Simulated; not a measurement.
# V2O5: lattice vibrations and screening

Aim: for V2O5, tighten the relaxation for response calculations, get the zone-centre modes and read the electric field gradients at the nuclei.

Computed with an electronic-structure code (DFT PBE+D3(BJ), scalar-relativistic, plane waves, PAW, unless a step's input says otherwise).

1 further run of the same task is left out (set aside as unsound or not needed).

**Measured values to compare with.**

Vanadium pentoxide, V₂O₅ (α phase, orthorhombic, Pmmn)

α-V₂O₅ is a layered oxide with its layers normal to c in the standard setting of Pmmn. A compiled structure determination gives a short vanadyl bond of 1.585 Å, two equal bonds of 1.876 Å and one of 2.021 Å to the chain oxygens, and a long contact of 2.785 Å across the gap between layers [13]. Scanning tunnelling microscopy of V₂O₅(001)-type islands, grown on a V₆O₁₃-like base layer on graphite, shows a rectangular surface cell with a long side of 11.5 Å [12]. Electron microscopy of a commercial powder electrode gives a (200) plane spacing of 5.77 Å [14], which is half the a axis and not the distance between layers.

Reference works give a density of 3.36 g/cm³ at 20 °C [2], a formation enthalpy of −1551.3 kJ/mol at 298 K [3], a standard entropy of 130.5 ± 0.4 J/(K mol) [1] and a heat capacity Cp of 30.51 cal/(K mol) at 298.15 K [7]. The compiled ⁵¹V quadrupole coupling e²Qq is 0.86 MHz at 77 K, with an asymmetry parameter of 10 % [4].

Picosecond acoustics on a (001)-textured film gives an estimated longitudinal modulus of 24 GPa along the film normal [9].

Diffuse reflectance of calcined powders, read as a direct gap from a plot of [F(R)hν]², gives 2.08, 2.11 and 2.15 eV at room temperature for hydrothermal synthesis at 100, 180 and 200 °C; the rise is explained there by a Burstein–Moss shift [5]. The usual optical gap of V₂O₅ is near 2.3 eV. Electron–hole attraction places such an optical gap below the quasiparticle gap.

In polarised X-ray absorption at the O 1s edge of a cleaved crystal, with the electric field in the layer plane, the two prominent peaks lie about 2.5 eV apart [8]. Photoemission from sol-gel nanorod powders puts V 2p₃/₂ at 517.2 eV and O 1s at 530.2 eV, with C 1s set at 284.5 eV [11]. Their separation of 13.0 eV does not depend on that calibration.

Raman lines of spray-deposited films on coated glass include 279, 298, 525 and 697 cm⁻¹, the last assigned to antiphase V–O–V stretching, and, after annealing, 405, 484 and 993 cm⁻¹ [6]. The 993 cm⁻¹ line is assigned to V=O stretching and described as strongly shifted upwards by compressive stress [6], yet it lies close to the usual position for bulk V₂O₅. Infrared bands characteristic of V₂O₅, followed in mixtures milled with NaBH₄, lie at 482, 621, 838 and 1018 cm⁻¹, with a barely visible one at 514 cm⁻¹; those at 621 and 838 cm⁻¹ shift with milling time [10].

During lithium insertion into a film, the discharge plateaus after the first cycle lie at 3.2, 3.0 and 2.1 V against Li/Li⁺; those of the first lithiation are lower, which is ascribed to a large overpotential [9]. These are voltages under current, not equilibrium values.

Sources

[1] a printed reference work, on thermochemical data of vanadium and tungsten compounds
[2] a printed reference work, on melting points and densities of metallurgical oxides
[3] a printed reference work, on thermochemical data of elements and inorganic compounds
[4] a printed reference work, on nuclear quadrupole resonance data for vanadium and niobium
[5] "Impact of reaction temperatures on the particle size of V2O5 synthesized by facile hydrothermal technique and their auspicious photocatalytic performance in dye degradation" (2022, arXiv:2205.04046)
[6] "Annealing Effect on the Properties of Electrochromic V2O5 Thin Films Grown by Spray Deposition Technique" (2020, doi:10.3390/nano10122397)
[7] a printed reference work, on thermochemical properties of inorganic compounds and elements
[8] "Angular Dependent Soft X-ray Absorption Spectroscopy of V2O5 and V6O13" (1994, arXiv:cond-mat/9409096)
[9] "Thermal conductivity of intercalation, conversion, and alloying lithium-ion battery electrode materials as function of their state of charge" (2021, arXiv:2106.16040)
[10] "Effect of vanadium catalysts on hydrogen evolution from NaBH4" (2022, arXiv:2201.08121)
[11] "Vanadium oxide nanorods as an electrode material for solid state supercapacitor" (2022, doi:10.1038/s41598-022-25707-z)
[12] "Growth and Characterization of Ultrathin Vanadium Oxide Films on HOPG" (2022, doi:10.3390/nano12183134)
[13] a printed reference work, on bond valence and coordination in layered oxides
[14] "Unveiling Intercalation Chemistry via Interference‐Free Characterization Toward Advanced Aqueous Zinc/Vanadium Pentoxide Batteries" (2024, doi:10.1002/advs.202405134)

Compared below:

“Structural properties and Raman spectra of columbite-type NiNb2-xVxO6 synthesized under high pressure”, 2020, arxiv:2008.10629 quotes, for a bulk crystal of V2O5: Raman line 996 cm⁻¹.

The results are compared with them further down.

**1. The structure to begin with**

Symmetry: Pmmn, No. 59, orthorhombic system. Conventional cell: a = 3.545 Å, b = 11.595 Å, c = 4.401 Å, α = 90.00°, β = 90.00°, γ = 90.00°. V (site symmetry m) is surrounded by 5 O at 1.58 to 2.05 Å. O (site symmetry m) is surrounded by 1 V at 1.58 Å. O (site symmetry m) is surrounded by 3 V at 1.88 to 2.05 Å. Around O (site symmetry mm2) lie 2 V at 1.78 Å.

Structure file:

```xyz
14
Lattice="3.5452 0.0000 0.0000 0.0000 11.5953 0.0000 0.0000 0.0000 4.4009" Properties=species:S:1:pos:R:3 pbc="T T T"
V     0.0000    9.8808    0.4960
V     0.0000    1.7144    0.4960
V     1.7726    4.0832    3.9049
V     1.7726    7.5121    3.9049
O     0.0000    9.9164    2.0797
O     0.0000    1.6789    2.0797
O     1.7726    4.1188    2.3211
O     1.7726    7.4765    2.3211
O     0.0000    7.8984    4.3837
O     0.0000    3.6969    4.3837
O     1.7726    2.1008    0.0171
O     1.7726    9.4945    0.0171
O     0.0000    0.0000    4.4158
O     1.7726    5.7976   -0.0150
```

This cell was relaxed beforehand with the same method: volume 12.92 Å³/atom, gap on the mesh 1.85 eV.

**2. Tight relaxation for the response runs**

The response runs start from a cell at rest, found with their own mesh and filling of the bands.

input.yaml

```yaml
crystal:
  lattice:
    - [3.5451629455, 0.0, 0.0]
    - [0.0, 11.5952962228, 0.0]
    - [0.0, 0.0, 4.4008701919]
  atoms:
    - { symbol: V, position: [0.0, 0.8521427246, 0.1126952387] }
    - { symbol: V, position: [0.0, 0.1478572754, 0.1126952387] }
    - { symbol: V, position: [0.5, 0.3521427246, 0.8873047613] }
    - { symbol: V, position: [0.5, 0.6478572754, 0.8873047613] }
    - { symbol: O, position: [0.0, 0.8552118053, 0.47257324] }
    - { symbol: O, position: [0.0, 0.1447881947, 0.47257324] }
    - { symbol: O, position: [0.5, 0.3552118053, 0.52742676] }
    - { symbol: O, position: [0.5, 0.6447881947, 0.52742676] }
    - { symbol: O, position: [0.0, 0.6811744755, 0.996104365] }
    - { symbol: O, position: [0.0, 0.3188255245, 0.996104365] }
    - { symbol: O, position: [0.5, 0.1811744755, 0.003895635] }
    - { symbol: O, position: [0.5, 0.8188255245, 0.003895635] }
    - { symbol: O, position: [0.0, 0.0, 1.0034000271] }
    - { symbol: O, position: [0.5, 0.5, -0.0034000271] }
basis:
  ecutwfc: 420
kpoints:
  mp_grid: { grid: [8, 4, 6] }
hamiltonian:
  xc: pbe
  dispersion: d3bj
scf:
  occupations: { method: fixed }
output:
  forces: true
  stress: true
  eigenvalues: true
relax:
  adjacent_minimum: "off"
  f_tol: 0.001
  max_steps: 60
  cell: { stress_tol: 0.01 }
```

Command:

```console
> dft run input.yaml --threads 4 --pin off --max-ram 10240MiB --backend cpu --events-out ev --progress --plain --runs-dir out
```

Output:

```text
Warning: RAYON_NUM_THREADS=4 ignored (pool sized by the plan → 4); use --threads N
Engine: dft, x86_64-unknown-linux-gnu
Pseudopotentials: kind: paw
Pseudopotential: V, paw, valence charge 13, recommended cutoff 420 eV (normal), V.paw
Pseudopotential: O, paw, valence charge 6, recommended cutoff 420 eV (normal), O.paw
Functional definition: PBE
  parameter kappa = 0.804
  parameter beta = 0.06672455060314922
  exchange = pbe_x(kappa = kappa, mu = beta*pi^2/3)
  correlation = pbe_c(beta = beta)
Crystal: 14 atoms, lattice volume = 180.908 Å³
Basis set: ecut = 420 eV, 3511 PW (Γ), exchange–correlation on 48×160×60 points (8 copies of the dense FFT grid, shifted against one another)
Bands: 70, of which v1, the nominal top of the filled ones, is band 56 counted from 1 (55 counted from 0)
Symmetry: 8 space group operations
Space group: Pmmn (ITA 59), of the structure as read, at distance tolerance 5.7e-5 Å
k-points: 60 of 192
Non-local potential: V, projectors of the file, l = 0: 3, l = 1: 2, l = 2: 3, l = 3: 1
Non-local potential: O, projectors of the file, l = 0: 2, l = 1: 2, l = 2: 1
PAW form: soft (Blöchl's): semilocal exchange-correlation on the pseudo side does not see the compensation charge
PAW one-centre angular grid: V, 590 points (default); XC on 64 Gauss nodes
PAW one-centre angular grid: O, 110 points (default); XC on 64 Gauss nodes
Initial density: superposition of atomic densities (neutral atoms: chi_scale 0, normalization atom), corrected by the library's trained network
Initial wavefunctions: pseudopotential atomic-orbital guess
Functional: x = pbe(κ = 0.804, μ = 0.2195149727645171), c = pbe(β = 0.06672455060314922)
SCF iter   1: F=—  HF=-17333.597039 eV  |F-HF|=—  |Δ(HF+E_count)|=         —  Δρ=8.03e-3  dr2=1.42e-1  ethr=1.77e-3  ⟨swp⟩=3.5  Hψ=13308  notcnv=0  defer=577
preconditioner: auto → Resta (q_TF=auto, 2.519 Å⁻¹)  ε∞=7.6  [insulator: Δε(μ)=1.914 eV  Ē_g=9.588 eV  n_scr=48 (ndim 8)  ℏωp=24.7 eV  f_vac=0.164  ε∞_Penn≈7.6]
SCF iter   2: F=—  HF=-17333.596058 eV  |F-HF|=—  |Δ(HF+E_count)|=   9.81e-4  Δρ=8.92e-3  dr2=1.23e-1  ethr=1.27e-4  ⟨swp⟩=2.0  Hψ=6463  notcnv=0  defer=720
SCF iter   3: F=—  HF=-17333.583117 eV  |F-HF|=—  |Δ(HF+E_count)|=   1.29e-2  Δρ=2.78e-3  dr2=1.33e-2  ethr=1.10e-4  ⟨swp⟩=2.0  Hψ=5610  notcnv=0  defer=720
SCF iter   4: F=—  HF=-17333.582762 eV  |F-HF|=—  |Δ(HF+E_count)|=   3.55e-4  Δρ=1.21e-3  dr2=3.36e-3  ethr=1.19e-5  ⟨swp⟩=2.0  Hψ=5654  notcnv=0  defer=720
SCF iter   5: F=—  HF=-17333.582517 eV  |F-HF|=—  |Δ(HF+E_count)|=   2.45e-4  Δρ=3.65e-4  dr2=3.17e-4  ethr=3.00e-6  ⟨swp⟩=2.0  Hψ=5654  notcnv=0  defer=720
SCF iter   6: F=—  HF=-17333.582587 eV  |F-HF|=—  |Δ(HF+E_count)|=   7.03e-5  Δρ=2.22e-4  dr2=1.16e-4  ethr=2.83e-7  ⟨swp⟩=2.0  Hψ=5799  notcnv=0  defer=477
SCF iter   7: F=—  HF=-17333.582583 eV  |F-HF|=—  |Δ(HF+E_count)|=   4.41e-6  Δρ=8.36e-5  dr2=1.50e-5  ethr=1.03e-7  ⟨swp⟩=2.0  Hψ=5908  notcnv=0  defer=466
SCF iter   8: F=—  HF=-17333.582910 eV  |F-HF|=—  |Δ(HF+E_count)|=   3.27e-4  Δρ=3.15e-5  dr2=1.85e-6  ethr=1.34e-8  ⟨swp⟩=2.0  Hψ=7320  notcnv=0  defer=466
SCF iter   9: F=—  HF=-17333.582911 eV  |F-HF|=—  |Δ(HF+E_count)|=   1.64e-6  Δρ=8.24e-6  dr2=1.48e-7  ethr=1.66e-9  ⟨swp⟩=2.0  Hψ=5463  notcnv=0  defer=466
SCF iter  10: F=-17333.582912 eV  HF=-17333.582912 eV  |F-HF|=4.37e-11  |Δ(HF+E_count)|=   1.76e-7  Δρ=3.53e-6  dr2=2.82e-8  ethr=8.93e-11  ⟨swp⟩=10.0  Hψ=17702  notcnv=0
SCF 1 converged in 10 iterations: F = -17333.582912 eV  dr2 = 2.82e-8
relax step   1: F+E_penalty+E_count = -17333.58291151 eV  Δ(F+E_penalty+E_count) = +0.000e0 eV  max|allowed force component| = 1.831e-3 eV/Å  Δτ_max = 0.0000 Å  P = +0.006 GPa  Ω = 180.908 Å³  (10 SCF iters, dr2 threshold 1.00e-7 eV, accepted)
[... from here on, the SCF cycles and remarks between the steps are left out ...]
relax step   2: F+E_penalty+E_count = -17333.58273779 eV  Δ(F+E_penalty+E_count) = +1.737e-4 eV  max|allowed force component| = 1.423e-3 eV/Å  Δτ_max = 0.0008 Å  P = -0.002 GPa  Ω = 180.950 Å³  energy of the carried Pulay correction = -1.777e-4 eV  (9 SCF iters, dr2 threshold 3.06e-10 eV, accepted)
relax step   3: F+E_penalty+E_count = -17333.58273305 eV  Δ(F+E_penalty+E_count) = +4.739e-6 eV  max|allowed force component| = 6.752e-4 eV/Å  Δτ_max = 0.0001 Å  P = -0.001 GPa  Ω = 180.951 Å³  energy of the carried Pulay correction = -1.827e-4 eV  (8 SCF iters, dr2 threshold 1.26e-10 eV, accepted)
relax step   4: F+E_penalty+E_count = -17333.58284228 eV  Δ(F+E_penalty+E_count) = -1.092e-4 eV  max|allowed force component| = 6.713e-4 eV/Å  Δτ_max = 0.0000 Å  P = +0.001 GPa  Ω = 180.951 Å³  stress off target by 1.48e-2 GPa  SCF on the basis re-selected at this cell (its energy is not comparable with the rows above)  (9 SCF iters)
relax step   5: F+E_penalty+E_count = -17333.58265376 eV  Δ(F+E_penalty+E_count) = +1.885e-4 eV  max|allowed force component| = 1.301e-3 eV/Å  Δτ_max = 0.0004 Å  P = +0.000 GPa  Ω = 180.995 Å³  energy of the carried Pulay correction = -1.922e-4 eV  (7 SCF iters, dr2 threshold 5.49e-10 eV, accepted)
relax step   6: F+E_penalty+E_count = -17333.58262352 eV  Δ(F+E_penalty+E_count) = +3.024e-5 eV  max|allowed force component| = 5.135e-3 eV/Å  Δτ_max = 0.0002 Å  P = -0.014 GPa  Ω = 181.002 Å³  energy of the carried Pulay correction = -2.219e-4 eV  (9 SCF iters, dr2 threshold 1.06e-10 eV, rejected (line search))
relax step   7: F+E_penalty+E_count = -17333.58265108 eV  Δ(F+E_penalty+E_count) = +2.682e-6 eV  max|allowed force component| = 8.327e-4 eV/Å  Δτ_max = 0.0001 Å  P = +0.000 GPa  Ω = 180.996 Å³  energy of the carried Pulay correction = -1.955e-4 eV  (10 SCF iters, accepted)
relax step   8: F+E_penalty+E_count = -17333.58274947 eV  Δ(F+E_penalty+E_count) = -9.839e-5 eV  max|allowed force component| = 8.276e-4 eV/Å  Δτ_max = 0.0000 Å  P = +0.001 GPa  Ω = 180.996 Å³  stress off target by 5.96e-3 GPa  SCF on the basis re-selected at this cell (its energy is not comparable with the rows above)  (8 SCF iters)
basis re-selected at this cell: Δ(F+E_penalty+E_count) = -9.839e-5 eV, ΔP = +0.001 GPa vs the last step (what re-selecting the basis moved, of the pressure what is left beyond the Pulay correction that the steps carried, after the strain that the cell walked since its last selection, with what the two solves' SCF thresholds leave and, on support functions, any second-order correction that the steps lacked; it is no measure of the basis error at this ecutwfc). This SCF's stress stands 5.96e-3 GPa from its target on what of the cell is left free (relax.cell.stress_tol is 1.00e-2 GPa) and its largest allowed force component is 8.28e-4 eV/Å (relax.f_tol is 1.00e-3 eV/Å): within both
SCF converged after 8 iterations
Free energy (F): -17333.582749 eV
Harris-Foulkes:  -17333.582749 eV  (|F-HF|=1.09e-11)
Internal energy: -17333.582749 eV  (E = F + TS)
E sigma→0 (E₀):  -17333.582749 eV
Fermi energy:    4.077667 eV
--- Per-component energies (eV) ---
  E_band       = -1428.028975
  E_kinetic    = 3085.309611
  E_local      = -11257.642608  (includes V_loc(G=0)·N_el)
  E_nonlocal   = 274.815760
  E_hartree    = 4594.834307
  E_xc         = -1254.503435
  E_vxc        = -1595.429713  (∫ρ·V_xc dr)
  E_paw        = -6016.489817  (= ΣΔE_a)
  E_vpaw       = -1124.775671  (= ΣTr[D̂ρ^β])
  E_aug_tail   = 0.024920  (compensation charges beyond the density's cutoff)
  E_ewald      = -6757.678226
  E_disp       = -2.253260  (pairwise vdW)
  E_smearing   = -0.000000  (= −TS)
  E_closure    = 0.000000  (closes the sum)
  Σ components = -17333.582749   (vs F -17333.582749, Δ=0.00e0)
--- Forces (eV/Å), atoms counted from 1 ---
  atom   1  V     -0.00000000    -0.00019590     0.00082763
  atom   2  V     -0.00000000     0.00019590     0.00082763
  atom   3  V      0.00000000    -0.00019590    -0.00082763
  atom   4  V      0.00000000     0.00019590    -0.00082763
  atom   5  O     -0.00000000    -0.00003658    -0.00018785
  atom   6  O     -0.00000000     0.00003658    -0.00018785
  atom   7  O      0.00000000    -0.00003658     0.00018785
  atom   8  O      0.00000000     0.00003658     0.00018785
  atom   9  O      0.00000000    -0.00016731     0.00022037
  atom  10  O      0.00000000     0.00016731     0.00022037
  atom  11  O     -0.00000000    -0.00016731    -0.00022037
  atom  12  O     -0.00000000     0.00016731    -0.00022037
  atom  13  O     -0.00000000     0.00000000    -0.00051568
  atom  14  O      0.00000000    -0.00000000     0.00051568
  max |Σ_I F_I| component: 1.08e-19 eV/Å
--- Stress (GPa, compression-positive) ---
       -0.000288       0.000000       0.000000
        0.000000      -0.002889      -0.000000
        0.000000      -0.000000       0.005960
  P = ⅓ Tr σ = 0.0009 GPa (0.009 kbar)
--- Band table (eV; the first three rows and the last of 60) ---
  k-point 0: bands = ["-59.8575", "-59.8557", "-59.8462", "-59.8445", "-33.8788", "-33.8764", "-33.8710", "-33.8659", "-33.7904", "-33.7377", "-33.7079", "-33.6791", "-33.6765", "-33.6574", "-33.6437", "-33.6411", "-13.4988", "-13.3720", "-12.4218", "-12.2993", "-12.2147", "-12.1618", "-11.7796", "-11.7730", "-11.6298", "-11.6041", "-0.2939", "-0.2792", "-0.2729", "-0.1377", "0.0184", "0.5064", "1.1812", "1.1888", "1.4233", "1.4355", "1.7051", "1.7411", "1.9407", "2.0220", "2.0560", "2.1256", "2.1831", "2.1938", "2.2683", "2.3631", "2.4356", "2.5947", "2.6146", "3.0445", "3.0885", "3.1160", "3.1790", "3.3752", "3.4361", "3.5074", "5.9292", "6.0918", "7.3525", "7.4224", "7.4478", "7.6183", "7.8325", "8.0677", "8.2679", "8.6724", "8.6909", "8.8249", "8.9115", "9.1396"]
[... 3 lines left out ...]
--- Relaxed structure (6 steps of the walk, 5 accepted, 2 SCFs on fresh bases) ---
  F+E_penalty+E_count = -17333.58274947 eV   max|allowed force component| = 8.276e-4 eV/Å   (the final SCF, on the basis selected at the relaxed cell)
  cell:  # Å, volume = 180.9959 Å³
    - [3.545009670970972, -1.573175693229132e-33, -1.2072331458832666e-34]
    - [-5.145444216225667e-33, 11.59530450057695, 3.4247712021352777e-19]
    - [-1.4986268467956185e-34, 1.2998351407287403e-19, 4.4032086249808025]
  atoms:
    - { symbol: V, position: [6.0631215473164154e-37, 0.8521583497419445, 0.1126602200833023] }
    - { symbol: V, position: [-1.091361878516882e-36, 0.1478416502580553, 0.1126602200833023] }
    - { symbol: V, position: [0.49999999999999994, 0.35215834974194465, 0.8873397799166974] }
    - { symbol: V, position: [0.49999999999999994, 0.6478416502580553, 0.8873397799166974] }
    - { symbol: O, position: [6.063121547316576e-37, 0.8552748566660305, 0.47233731840232807] }
    - { symbol: O, position: [6.063121547316148e-37, 0.14472514333396924, 0.47233731840232807] }
    - { symbol: O, position: [0.49999999999999994, 0.35527485666603076, 0.5276626815976716] }
    - { symbol: O, position: [0.49999999999999994, 0.6447251433339692, 0.5276626815976716] }
    - { symbol: O, position: [-4.486709945013833e-36, 0.6811894564711433, 0.9960867178045847] }
    - { symbol: O, position: [4.0016602212286995e-36, 0.3188105435288566, 0.9960867178045847] }
    - { symbol: O, position: [0.49999999999999994, 0.18118945647114335, 0.003913282195415327] }
    - { symbol: O, position: [0.49999999999999994, 0.8188105435288565, 0.003913282195415327] }
    - { symbol: O, position: [6.063121547316041e-37, -1.5684148722457672e-21, 1.003315677730566] }
    - { symbol: O, position: [0.49999999999999994, 0.4999999999999999, -0.0033156777305661206] }
```

Wall time 44 s (4 threads of AMD EPYC 9R45 (Zen 5), shared host); peak memory 1 GiB.

Relaxation path:

```csv
step,energy from step 1 (eV/cell),largest force component (eV/Å),pressure (GPa),volume (Å³)
1,0.0000,0.0018,0.01,180.91
2,0.0002,0.0014,0.00,180.95
3,0.0002,0.0007,0.00,180.95
4,0.0001,0.0007,0.00,180.95
5,0.0003,0.0013,0.00,181.00
6,0.0003,0.0051,-0.01,181.00
7,0.0003,0.0008,0.00,181.00
8,0.0002,0.0008,0.00,181.00
```

Step 1 is the start. Steps 4, 8 each repeat the geometry before them on a plane-wave basis chosen anew, so the energy can jump there without any move. Step 6 was tried and not accepted.

|  | before | after | change |
| --- | --- | --- | --- |
| a (Å) | 3.545 | 3.545 | 0.0 % |
| b (Å) | 11.595 | 11.595 | 0.0 % |
| c (Å) | 4.401 | 4.403 | +0.1 % |
| volume (Å³/atom) | 12.92 | 12.93 | 0.0 % |
| shortest distance (Å) | 1.584 | 1.584 | 0.0 % |
| space group (0.01 Å) | Pmmn | Pmmn | same |

Forces and stress were held to the start's 8 operations: a distortion of lower symmetry was not tested.

(Continued in part 2 of 3.)
